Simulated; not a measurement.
# An interface of Ru on TiO2, part 2 of 3

Aim: for TiO2, relax bulk Ru, strain Ru to the base's plane, then build the interface, and read its line-up and energy.

DFT PBE, scalar-relativistic, plane waves, PAW. Earlier steps stand in the parts before.

### 5 Changed: ecutwfc 500 eV, preconditioner kerker_dos

The input, input.yaml:

```yaml
crystal:
  lattice:
    - [2.7199966804, 0.0, 0.0]
    - [-1.3599983402, 2.3555862235, 0.0]
    - [0.0, 0.0, 4.2967708191]
  atoms:
    - { symbol: Ru, position: [0.3333333333, 0.6666666667, 0.25] }
    - { symbol: Ru, position: [0.6666666667, 0.3333333333, 0.75] }
basis:
  ecutwfc: "500 eV"
kpoints:
  mp_grid: { grid: [18, 18, 10] }
hamiltonian:
  xc: pbe
scf:
  occupations: { method: gaussian, width: 0.1 }
  mixing: { preconditioner: kerker_dos }
output:
  forces: true
  eigenvalues: true
  stress: true
```

Launch:

```
dft run input.yaml --threads 8 --pin off --max-ram 20480MiB --backend cpu --events-out ev --progress --plain --runs-dir out
```

What it wrote (excerpt; [...] marks lines left out):

```text
Warning: RAYON_NUM_THREADS=8 ignored (pool sized by the plan → 8); use --threads N
[...]
Pseudopotentials: kind: paw
Pseudopotential: Ru, paw, valence charge 16, recommended cutoff 420 eV (normal), Ru.paw
Functional definition: PBE
[...]
Crystal: 2 atoms, lattice volume = 27.530 Å³
Basis set: ecut = 500 eV, 687 PW (Γ), exchange–correlation on 40×40×64 points (8 copies of the dense FFT grid, shifted against one another)
[...]
--- Stress (GPa, compression-positive) ---
       -0.031325       0.000000       0.000000
        0.000000      -0.031325       0.000000
        0.000000       0.000000      -0.040808
  P = ⅓ Tr σ = -0.0345 GPa (-0.345 kbar)
--- Band table (eV; the first three rows and the last of 222) ---
  k-point 0: bands = ["-49.9787", "-49.7837", "-20.4446", "-19.5501", "-19.5501", "-19.3852", "-19.3852", "-19.3444", "15.2240", "17.0328", "20.5849", "20.5849", "20.7736", "21.2555", "21.2555", "21.7535", "21.7535", "24.2890", "24.2890", "24.4230"]
[...]
```

Run time: 0.66 s. Hardware: 8 threads of Intel Xeon Platinum 8488C (Sapphire Rapids), shared host; peak memory 0.48 GiB.

| run | ending | energy change | pressure (GPa) | gap (eV) | force (eV/Å) | cycles | time |
| --- | --- | --- | --- | --- | --- | --- | --- |
| step 4 | converged | 0 | 0.0 | 0.00 | 0.00 | - | 3.2 s |
| variant | converged | -2.0 meV/atom | 0.0 | 0.00 | 0.00 | 6 | 0.66 s |

Changing the cutoff and mixing moves the energy by -2.0 meV/atom. More plane waves (500 against 420 eV) lower the energy, so the reference carries about that much basis error.

### 6 Ru strained to the base's plane

The (001) plane of Ru is fitted to the (101) plane of TiO2, a strain of -1.4 % along x and +1.3 % along y; the third vector and the atoms relax.

The input, input.yaml:

```yaml
crystal:
  lattice:
    - [4.6433174325, 0.0, 0.0]
    - [0.0, 5.508621624, 0.0]
    - [0.0, 0.0, 4.3018555399]
  atoms:
    - { symbol: Ru, position: [0.6666666667, 0.5, 0.25] }
    - { symbol: Ru, position: [0.1666666667, 0.25, 0.25] }
    - { symbol: Ru, position: [0.6666666667, 0.0, 0.25] }
    - { symbol: Ru, position: [0.1666666667, 0.75, 0.25] }
    - { symbol: Ru, position: [0.3333333333, 0.5, 0.75] }
    - { symbol: Ru, position: [0.8333333333, 0.25, 0.75] }
    - { symbol: Ru, position: [0.3333333333, 0.0, 0.75] }
    - { symbol: Ru, position: [0.8333333333, 0.75, 0.75] }
basis:
  ecutwfc: 420
kpoints:
  mp_grid: { grid: [8, 7, 8] }
hamiltonian:
  xc: pbe
scf:
  occupations: { method: gaussian, width: 0.1 }
output:
  forces: true
  stress: true
  eigenvalues: true
relax:
  adjacent_minimum: "off"
  f_tol: 0.01
  max_steps: 50
  cell: { fix: [a, b, gamma], stress_tol: 0.1 }
```

Launch:

```
dft run input.yaml --threads 8 --pin off --max-ram 20480MiB --backend cpu --events-out ev --progress --plain --runs-dir out
```

What it wrote:

```text
Warning: RAYON_NUM_THREADS=8 ignored (pool sized by the plan → 8); use --threads N
Engine: dft, x86_64-unknown-linux-gnu
Pseudopotentials: kind: paw
Pseudopotential: Ru, paw, valence charge 16, recommended cutoff 420 eV (normal), Ru.paw
Functional definition: PBE
  parameter kappa = 0.804
  parameter beta = 0.06672455060314922
  exchange = pbe_x(kappa = kappa, mu = beta*pi^2/3)
  correlation = pbe_c(beta = beta)
Crystal: 8 atoms, lattice volume = 110.034 Å³
Basis set: ecut = 420 eV, 2139 PW (Γ), exchange–correlation on 64×80×60 points (8 copies of the dense FFT grid, shifted against one another)
Bands: 77, of which v1, the nominal top of the filled ones, is band 64 counted from 1 (63 counted from 0)
Symmetry: 32 space group operations
Space group: Cmcm (ITA 63), of the structure as read, at distance tolerance 4.8e-5 Å
k-points: 100 of 448
Non-local potential: Ru, projectors of the file, l = 0: 3, l = 1: 2, l = 2: 2, l = 3: 1
PAW form: soft (Blöchl's): semilocal exchange-correlation on the pseudo side does not see the compensation charge
PAW one-centre angular grid: Ru, 590 points (default); XC on 64 Gauss nodes
Initial density: superposition of atomic densities (neutral atoms: chi_scale 0, normalization atom), corrected by the library's trained network
Initial wavefunctions: pseudopotential atomic-orbital guess
Functional: x = pbe(κ = 0.804, μ = 0.2195149727645171), c = pbe(β = 0.06672455060314922)
SCF iter   1: F=—  HF=-47029.457421 eV  |F-HF|=—  |Δ(HF+E_count)|=         —  Δρ=6.45e-3  dr2=9.13e-3  ethr=1.77e-3  ⟨swp⟩=5.2  Hψ=24061  notcnv=0
preconditioner: auto → Kerker (q_TF=auto, 2.798 Å⁻¹)  [metal: Δε(μ)=0.009 eV  Ē_g=4.851 eV  σ=0.100 eV  W_gap=0.05  n_scr=38 (ndim 8)  ℏωp=28.3 eV  f_vac=0.000  D(μ)=7.45/eV (n_scr^D=82)]
SCF iter   2: F=—  HF=-47029.469462 eV  |F-HF|=—  |Δ(HF+E_count)|=   1.20e-2  Δρ=3.78e-3  dr2=3.26e-3  ethr=7.13e-6  ⟨swp⟩=2.0  Hψ=13766  notcnv=0
SCF iter   3: F=—  HF=-47029.473876 eV  |F-HF|=—  |Δ(HF+E_count)|=   4.41e-3  Δρ=2.42e-4  dr2=2.42e-5  ethr=2.55e-6  ⟨swp⟩=2.0  Hψ=10142  notcnv=0
SCF iter   4: F=—  HF=-47029.473709 eV  |F-HF|=—  |Δ(HF+E_count)|=   1.68e-4  Δρ=7.50e-5  dr2=2.47e-6  ethr=1.89e-8  ⟨swp⟩=2.0  Hψ=13692  notcnv=0
SCF iter   5: F=—  HF=-47029.473710 eV  |F-HF|=—  |Δ(HF+E_count)|=   8.17e-7  Δρ=1.58e-5  dr2=1.97e-7  ethr=1.93e-9  ⟨swp⟩=2.7  Hψ=10500  notcnv=0
SCF iter   6: F=-47029.473710 eV  HF=-47029.473710 eV  |F-HF|=1.06e-9  |Δ(HF+E_count)|=   2.51e-8  Δρ=3.07e-6  dr2=5.76e-9  ethr=7.81e-11  ⟨swp⟩=7.2  Hψ=26429  notcnv=0
SCF 1 converged in 6 iterations: F = -47029.473710 eV  dr2 = 5.76e-9
relax step   1: F+E_penalty+E_count = -47029.47370964 eV  Δ(F+E_penalty+E_count) = +0.000e0 eV  max|allowed force component| = 5.821e-2 eV/Å  Δτ_max = 0.0000 Å  P = +0.409 GPa  Ω = 110.034 Å³  fix = [a, b, gamma]  reactions: a +6.393, b -4.082 GPa  (6 SCF iters, dr2 threshold 1.00e-7 eV, accepted)
Crystal: 8 atoms, lattice volume = 109.657 Å³
Basis set: ecut = 420 eV, 2127 PW (Γ), exchange–correlation on 64×80×60 points (8 copies of the dense FFT grid, shifted against one another)
Initial density: handed on by an earlier stage of this run
Initial wavefunctions: those handed on with the density
iter 1 solved again at ethr=9.48e-7 eV; its pass at ethr=3.10e-3 eV (dr2=1.21e-3 eV) is discarded
SCF iter   1: F=—  HF=-47029.475143 eV  |F-HF|=—  |Δ(HF+E_count)|=         —  Δρ=1.33e-3  dr2=1.28e-3  ethr=9.48e-7  ⟨swp⟩=2.2  Hψ=29660  notcnv=0
preconditioner: auto → Kerker (q_TF=auto, 2.800 Å⁻¹)  [metal: Δε(μ)=0.013 eV  Ē_g=4.874 eV  σ=0.100 eV  W_gap=0.08  n_scr=38 (ndim 8)  ℏωp=28.4 eV  f_vac=0.000  D(μ)=7.36/eV (n_scr^D=82)]
SCF iter   2: F=—  HF=-47029.474887 eV  |F-HF|=—  |Δ(HF+E_count)|=   2.56e-4  Δρ=7.81e-4  dr2=4.33e-4  ethr=9.48e-7  ⟨swp⟩=1.0  Hψ=7700  notcnv=0
SCF iter   3: F=—  HF=-47029.474576 eV  |F-HF|=—  |Δ(HF+E_count)|=   3.11e-4  Δρ=1.21e-4  dr2=6.71e-6  ethr=3.38e-7  ⟨swp⟩=2.0  Hψ=10996  notcnv=0
iter 4 did not close the SCF: its close was put off for the readings that it lacked (scf_convergence_deferred on its scf_iter line)
SCF iter   4: F=-47029.474576 eV  HF=-47029.474576 eV  |F-HF|=1.39e-8  |Δ(HF+E_count)|=   5.93e-7  Δρ=1.53e-5  dr2=1.05e-7  ethr=5.24e-9  ⟨swp⟩=2.2  Hψ=12383  notcnv=0
iter 5 did not close the SCF: its close was put off for the readings that it lacked (scf_convergence_deferred on its scf_iter line)
SCF iter   5: F=-47029.474576 eV  HF=-47029.474576 eV  |F-HF|=4.36e-9  |Δ(HF+E_count)|=   3.33e-8  Δρ=5.04e-6  dr2=9.74e-9  ethr=8.23e-11  ⟨swp⟩=2.2  Hψ=14002  notcnv=0
SCF iter   6: F=-47029.474576 eV  HF=-47029.474576 eV  |F-HF|=7.28e-12  |Δ(HF+E_count)|=   5.03e-9  Δρ=7.75e-7  dr2=3.93e-10  ethr=7.61e-12  ⟨swp⟩=1.0  Hψ=20864  notcnv=0
SCF 2 converged in 6 iterations: F = -47029.474576 eV  dr2 = 3.93e-10
relax step   2: F+E_penalty+E_count = -47029.47457560 eV  Δ(F+E_penalty+E_count) = -8.660e-4 eV  max|allowed force component| = 3.712e-2 eV/Å  Δτ_max = 0.0072 Å  P = +1.506 GPa  Ω = 109.657 Å³  energy of the carried Pulay correction = +1.671e-4 eV  fix = [a, b, gamma]  reactions: a +6.732, b -3.262 GPa  (6 SCF iters, dr2 threshold 8.00e-7 eV, accepted)
Crystal: 8 atoms, lattice volume = 109.841 Å³
Basis set: ecut = 420 eV, 2131 PW (Γ), exchange–correlation on 64×80×60 points (8 copies of the dense FFT grid, shifted against one another)
iter 1 solved again at ethr=1.55e-7 eV; its pass at ethr=3.10e-3 eV (dr2=1.98e-4 eV) is discarded
SCF iter   1: F=—  HF=-47029.475736 eV  |F-HF|=—  |Δ(HF+E_count)|=         —  Δρ=5.33e-4  dr2=2.05e-4  ethr=1.55e-7  ⟨swp⟩=2.5  Hψ=29268  notcnv=0
preconditioner: auto → Kerker (q_TF=auto, 2.799 Å⁻¹)  [metal: Δε(μ)=0.012 eV  Ē_g=4.861 eV  σ=0.100 eV  W_gap=0.07  n_scr=38 (ndim 8)  ℏωp=28.3 eV  f_vac=0.000  D(μ)=7.42/eV (n_scr^D=82)]
SCF iter   2: F=—  HF=-47029.475520 eV  |F-HF|=—  |Δ(HF+E_count)|=   2.17e-4  Δρ=3.12e-4  dr2=6.87e-5  ethr=1.55e-7  ⟨swp⟩=1.0  Hψ=7700  notcnv=0
SCF iter   3: F=—  HF=-47029.475500 eV  |F-HF|=—  |Δ(HF+E_count)|=   1.92e-5  Δρ=4.86e-5  dr2=1.14e-6  ethr=5.37e-8  ⟨swp⟩=2.0  Hψ=10945  notcnv=0
iter 4 did not close the SCF: its close was put off for the readings that it lacked (scf_convergence_deferred on its scf_iter line)
SCF iter   4: F=-47029.475500 eV  HF=-47029.475500 eV  |F-HF|=4.87e-10  |Δ(HF+E_count)|=   1.26e-7  Δρ=6.61e-6  dr2=2.06e-8  ethr=8.88e-10  ⟨swp⟩=2.1  Hψ=12114  notcnv=0
iter 5 did not close the SCF: its close was put off for the readings that it lacked (scf_convergence_deferred on its scf_iter line)
SCF iter   5: F=-47029.475500 eV  HF=-47029.475500 eV  |F-HF|=7.42e-10  |Δ(HF+E_count)|=   4.42e-9  Δρ=2.17e-6  dr2=1.90e-9  ethr=1.61e-11  ⟨swp⟩=2.0  Hψ=13918  notcnv=0
SCF iter   6: F=-47029.475500 eV  HF=-47029.475500 eV  |F-HF|=0.00e0  |Δ(HF+E_count)|=  8.59e-10  Δρ=3.41e-7  dr2=8.28e-11  ethr=1.48e-12  ⟨swp⟩=1.0  Hψ=20523  notcnv=0
SCF 3 converged in 6 iterations: F = -47029.475500 eV  dr2 = 8.28e-11
relax step   3: F+E_penalty+E_count = -47029.47550021 eV  Δ(F+E_penalty+E_count) = -9.246e-4 eV  max|allowed force component| = 6.490e-4 eV/Å  Δτ_max = 0.0028 Å  P = +0.961 GPa  Ω = 109.841 Å³  energy of the carried Pulay correction = +8.529e-5 eV  fix = [a, b, gamma]  reactions: a +6.538, b -3.644 GPa  (6 SCF iters, dr2 threshold 8.00e-7 eV, accepted)
Initial wavefunctions: pseudopotential atomic-orbital guess (no wavefunctions were taken with the density)
iter 1 solved again at ethr=4.19e-8 eV; its pass at ethr=3.10e-3 eV (dr2=5.36e-5 eV) is discarded
SCF iter   1: F=—  HF=-47029.475589 eV  |F-HF|=—  |Δ(HF+E_count)|=         —  Δρ=6.89e-6  dr2=9.21e-9  ethr=4.19e-8  ⟨swp⟩=3.0  Hψ=45896  notcnv=0
preconditioner: auto → Kerker (q_TF=auto, 2.799 Å⁻¹)  [metal: Δε(μ)=0.012 eV  Ē_g=4.862 eV  σ=0.100 eV  W_gap=0.07  n_scr=38 (ndim 8)  ℏωp=28.3 eV  f_vac=0.000  D(μ)=7.42/eV (n_scr^D=82)]
SCF iter   2: F=—  HF=-47029.475411 eV  |F-HF|=—  |Δ(HF+E_count)|=   1.77e-4  Δρ=3.73e-6  dr2=2.35e-9  ethr=7.19e-12  ⟨swp⟩=3.0  Hψ=19536  notcnv=0
iter 3 did not close the SCF: its close was put off for the readings that it lacked (scf_convergence_deferred on its scf_iter line)
SCF iter   3: F=-47029.475411 eV  HF=-47029.475411 eV  |F-HF|=7.28e-12  |Δ(HF+E_count)|=  9.39e-10  Δρ=4.95e-7  dr2=6.90e-11  ethr=1.83e-12  ⟨swp⟩=2.0  Hψ=14045  notcnv=0
iter 4 did not close the SCF: its close was put off for the readings that it lacked (scf_convergence_deferred on its scf_iter line)
SCF iter   4: F=-47029.475411 eV  HF=-47029.475411 eV  |F-HF|=1.46e-11  |Δ(HF+E_count)|=  1.46e-11  Δρ=1.54e-7  dr2=5.12e-12  ethr=1.00e-12  ⟨swp⟩=1.0  Hψ=7700  notcnv=0
iter 5 did not close the SCF: its close was put off for the readings that it lacked (scf_convergence_deferred on its scf_iter line)
SCF iter   5: F=-47029.475411 eV  HF=-47029.475411 eV  |F-HF|=7.28e-12  |Δ(HF+E_count)|=  1.46e-11  Δρ=2.99e-8  dr2=2.23e-13  ethr=1.00e-12  ⟨swp⟩=1.0  Hψ=7700  notcnv=0
iter 6 did not close the SCF: its close was put off for the readings that it lacked (scf_convergence_deferred on its scf_iter line)
SCF iter   6: F=-47029.475411 eV  HF=-47029.475411 eV  |F-HF|=1.46e-11  |Δ(HF+E_count)|=  1.46e-11  Δρ=6.93e-9  dr2=1.48e-14  ethr=1.00e-12  ⟨swp⟩=1.0  Hψ=7700  notcnv=0
SCF iter   7: F=-47029.475411 eV  HF=-47029.475411 eV  |F-HF|=0.00e0  |Δ(HF+E_count)|=  1.46e-11  Δρ=2.26e-9  dr2=1.49e-15  ethr=1.00e-12  ⟨swp⟩=1.5  Hψ=16010  notcnv=0
SCF 4 converged in 7 iterations: F = -47029.475411 eV  dr2 = 1.49e-15
relax step   4: F+E_penalty+E_count = -47029.47541115 eV  Δ(F+E_penalty+E_count) = +8.906e-5 eV  max|allowed force component| = 6.490e-4 eV/Å  Δτ_max = 0.0000 Å  P = +0.962 GPa  Ω = 109.841 Å³  fix = [a, b, gamma]  reactions: a +6.539, b -3.646 GPa  stress off target by 7.12e-3 GPa on what of the cell is left free  SCF on the basis re-selected at this cell (its energy is not comparable with the rows above)  (7 SCF iters)
basis re-selected at this cell: Δ(F+E_penalty+E_count) = +8.906e-5 eV, ΔP = +0.001 GPa vs the last step (what re-selecting the basis moved, of the pressure what is left beyond the Pulay correction that the steps carried, after the strain that the cell walked since its last selection, with what the two solves' SCF thresholds leave and, on support functions, any second-order correction that the steps lacked; it is no measure of the basis error at this ecutwfc). This SCF's stress stands 7.12e-3 GPa from its target on what of the cell is left free (relax.cell.stress_tol is 1.00e-1 GPa) and its largest allowed force component is 6.49e-4 eV/Å (relax.f_tol is 1.00e-2 eV/Å): within both
SCF converged after 7 iterations
Free energy (F): -47029.475411 eV
Harris-Foulkes:  -47029.475411 eV  (|F-HF|=0.00e0)
Internal energy: -47029.438318 eV  (E = F + TS)
E sigma→0 (E₀):  -47029.456864 eV
Entropy (-TS):   -0.037093 eV (-4.637 meV/atom)
Fermi energy:    23.219707 eV
--- Per-component energies (eV) ---
  E_band       = -461.224752
  E_kinetic    = 4111.797795
  E_local      = -10157.300706  (includes V_loc(G=0)·N_el)
  E_nonlocal   = 2743.399064
  E_hartree    = 3263.583229
  E_xc         = -1524.391105
  E_vxc        = -1913.840749  (∫ρ·V_xc dr)
  E_paw        = -27685.284579  (= ΣΔE_a)
  E_vpaw       = -1772.445087  (= ΣTr[D̂ρ^β])
  E_aug_tail   = -0.001530  (compensation charges beyond the density's cutoff)
  E_ewald      = -17781.240486
  E_smearing   = -0.037093  (= −TS)
  E_closure    = 0.000000  (closes the sum)
  Σ components = -47029.475411   (vs F -47029.475411, Δ=0.00e0)
--- Forces (eV/Å), atoms counted from 1 ---
  atom   1  Ru     0.00064899     0.00000000    -0.00000000
  atom   2  Ru     0.00064899     0.00000000    -0.00000000
  atom   3  Ru     0.00064899     0.00000000    -0.00000000
  atom   4  Ru     0.00064899     0.00000000    -0.00000000
  atom   5  Ru    -0.00064899     0.00000000     0.00000000
  atom   6  Ru    -0.00064899     0.00000000     0.00000000
  atom   7  Ru    -0.00064899    -0.00000000     0.00000000
  atom   8  Ru    -0.00064899     0.00000000     0.00000000
  max |Σ_I F_I| component: 1.04e-17 eV/Å
--- Stress (GPa, compression-positive) ---
        6.538750      -0.000000      -0.000000
       -0.000000      -3.646062       0.000000
       -0.000000       0.000000      -0.007122
  P = ⅓ Tr σ = 0.9619 GPa (9.619 kbar)
--- Band table (eV; the first three rows and the last of 100) ---
  k-point 0: bands = ["-49.9098", "-49.7488", "-49.7488", "-49.7327", "-49.7130", "-49.6808", "-49.6808", "-49.6727", "-20.3808", "-20.2202", "-20.0270", "-20.0129", "-20.0129", "-19.9299", "-19.9299", "-19.9287", "-19.9287", "-19.8952", "-19.7596", "-19.7596", "-19.7385", "-19.5941", "-19.5941", "-19.5608", "-19.5484", "-19.5484", "-19.4911", "-19.4638", "-19.4565", "-19.3226", "-19.3007", "-19.2728", "15.2829", "17.0848", "17.1394", "17.7414", "17.8698", "18.0318", "18.0318", "18.5576", "18.5576", "18.7681", "18.7681", "19.3224", "19.3224", "20.0422", "20.1942", "20.1942", "20.3970", "20.8267", "20.9023", "21.0255", "21.0255", "21.1115", "21.2281", "21.5366", "21.5440", "21.6190", "21.6190", "21.7468", "21.8781", "21.9013", "23.2633", "23.2633", "24.3398", "24.3954", "24.4946", "24.6042", "24.6042", "24.6703", "24.7172", "24.7172", "25.0505", "25.0624", "26.6944", "26.6944", "27.3048"]
  k-point 1: bands = ["-49.9024", "-49.7462", "-49.7462", "-49.7304", "-49.7206", "-49.6834", "-49.6834", "-49.6750", "-20.3405", "-20.2497", "-20.0633", "-20.0385", "-20.0385", "-20.0171", "-20.0171", "-19.8447", "-19.8061", "-19.8061", "-19.7948", "-19.7948", "-19.7279", "-19.6024", "-19.6024", "-19.5435", "-19.5130", "-19.5130", "-19.4848", "-19.4675", "-19.4578", "-19.3291", "-19.3169", "-19.3070", "15.4560", "17.1413", "17.2191", "17.2794", "18.0328", "18.0328", "18.4750", "18.5744", "18.5744", "18.9122", "18.9122", "19.0957", "19.0957", "20.1641", "20.1755", "20.3120", "20.4967", "20.4967", "20.7420", "20.7849", "20.8677", "20.8677", "21.0119", "21.4323", "21.5837", "21.5837", "21.8401", "21.9703", "22.1508", "22.7215", "23.2898", "23.2898", "23.9226", "24.3435", "24.3646", "24.3646", "24.4089", "24.5728", "24.7096", "24.7096", "24.8611", "25.0507", "26.8419", "26.8419", "27.0012"]
  k-point 2: bands = ["-49.8813", "-49.7422", "-49.7388", "-49.7388", "-49.7239", "-49.6907", "-49.6907", "-49.6815", "-20.2948", "-20.2249", "-20.1448", "-20.1159", "-20.1159", "-20.0452", "-20.0452", "-19.8290", "-19.8290", "-19.7398", "-19.7089", "-19.7089", "-19.6979", "-19.6058", "-19.6058", "-19.5164", "-19.4985", "-19.4666", "-19.4628", "-19.4628", "-19.4481", "-19.4339", "-19.3475", "-19.3247", "15.9432", "17.0031", "17.2800", "17.4192", "18.0488", "18.0488", "18.4685", "18.4685", "19.0104", "19.0104", "19.0197", "19.1693", "19.2998", "19.2998", "20.1913", "20.4995", "20.4995", "20.5332", "20.5682", "20.6312", "20.7689", "20.8403", "20.8403", "21.1818", "21.5229", "21.5229", "21.9262", "22.4851", "22.6421", "22.6954", "23.2367", "23.2367", "23.8480", "23.8480", "23.9081", "24.0802", "24.2919", "24.3815", "24.8052", "24.9060", "24.9060", "25.0171", "26.1658", "27.1180", "27.1180"]
  k-point 99: bands = ["-49.7410", "-49.7410", "-49.7410", "-49.7410", "-49.7315", "-49.7315", "-49.7315", "-49.7315", "-20.1433", "-20.1433", "-20.1433", "-20.1433", "-20.0779", "-20.0779", "-20.0779", "-20.0779", "-19.6106", "-19.6106", "-19.6106", "-19.6106", "-19.6087", "-19.6087", "-19.6087", "-19.6087", "-19.4935", "-19.4935", "-19.4935", "-19.4935", "-19.4875", "-19.4875", "-19.4875", "-19.4875", "17.7868", "17.7868", "17.7868", "17.7868", "18.0676", "18.0676", "18.0676", "18.0676", "19.2462", "19.2462", "19.2462", "19.2462", "19.5726", "19.5726", "19.5726", "19.5726", "20.4112", "20.4112", "20.4112", "20.4112", "21.2418", "21.2418", "21.2418", "21.2418", "21.8530", "21.8530", "21.8530", "21.8530", "22.0430", "22.0430", "22.0430", "22.0430", "24.4589", "24.4589", "24.4589", "24.4589", "24.6232", "24.6232", "24.6232", "24.6232", "25.5067", "25.5067", "25.5067", "25.5067", "25.8966"]
--- Relaxed structure (3 steps of the walk, 3 accepted, 1 SCFs on fresh bases) ---
  F+E_penalty+E_count = -47029.47541115 eV   max|allowed force component| = 6.490e-4 eV/Å   (the final SCF, on the basis selected at the relaxed cell)
  cell:  # Å, volume = 109.8413 Å³
    - [4.6433174325, -3.0423696853575964e-129, 1.4579742172626089e-36]
    - [-3.609329683053697e-129, 5.508621624, 1.1069917547116266e-34]
    - [1.3507572020949744e-36, 8.644846093407836e-35, 4.2943202304192045]
  atoms:
    - { symbol: Ru, position: [0.6676156137357897, 0.5, 0.25] }
    - { symbol: Ru, position: [0.16761561373578973, 0.25, 0.25] }
    - { symbol: Ru, position: [0.6676156137357897, -3.6703379201169365e-37, 0.25] }
    - { symbol: Ru, position: [0.16761561373578973, 0.75, 0.25] }
    - { symbol: Ru, position: [0.33238438626421024, 0.5, 0.75] }
    - { symbol: Ru, position: [0.8323843862642103, 0.25, 0.75] }
    - { symbol: Ru, position: [0.33238438626421024, 1.7924906121501354e-37, 0.75] }
    - { symbol: Ru, position: [0.8323843862642103, 0.75, 0.75] }
```

It took 19 s on 8 threads of Intel Xeon Platinum 8488C (Sapphire Rapids), shared host; peak memory 1.1 GiB.

The steps of the relaxation:

```csv
step,E - E(step 1) (eV/cell),largest force component (eV/Å),pressure (GPa),volume (Å³)
1,0.0000,0.0582,0.41,110.03
2,-0.0009,0.0371,1.51,109.66
3,-0.0018,0.0006,0.96,109.84
4,-0.0017,0.0006,0.96,109.84
```

Step 1 is the start. Step 4 repeats the geometry before it on a plane-wave basis chosen anew for that cell, so its energy need not be comparable with the rows above.

|  | before | after | change |
| --- | --- | --- | --- |
| a (Å) | 4.643 | 4.643 | 0.0 % |
| b (Å) | 5.509 | 5.509 | 0.0 % |
| c (Å) | 4.302 | 4.294 | -0.2 % |
| volume (Å³/atom) | 13.75 | 13.73 | -0.2 % |
| shortest distance (Å) | 2.650 | 2.652 | +0.1 % |
| space group (0.01 Å) | Cmcm | Cmcm | same |

The run keeps the 32 symmetry operations of the start, so it could not have lowered the symmetry.

The pressure that remains comes from the held plane.

[end of part 2 of 3]
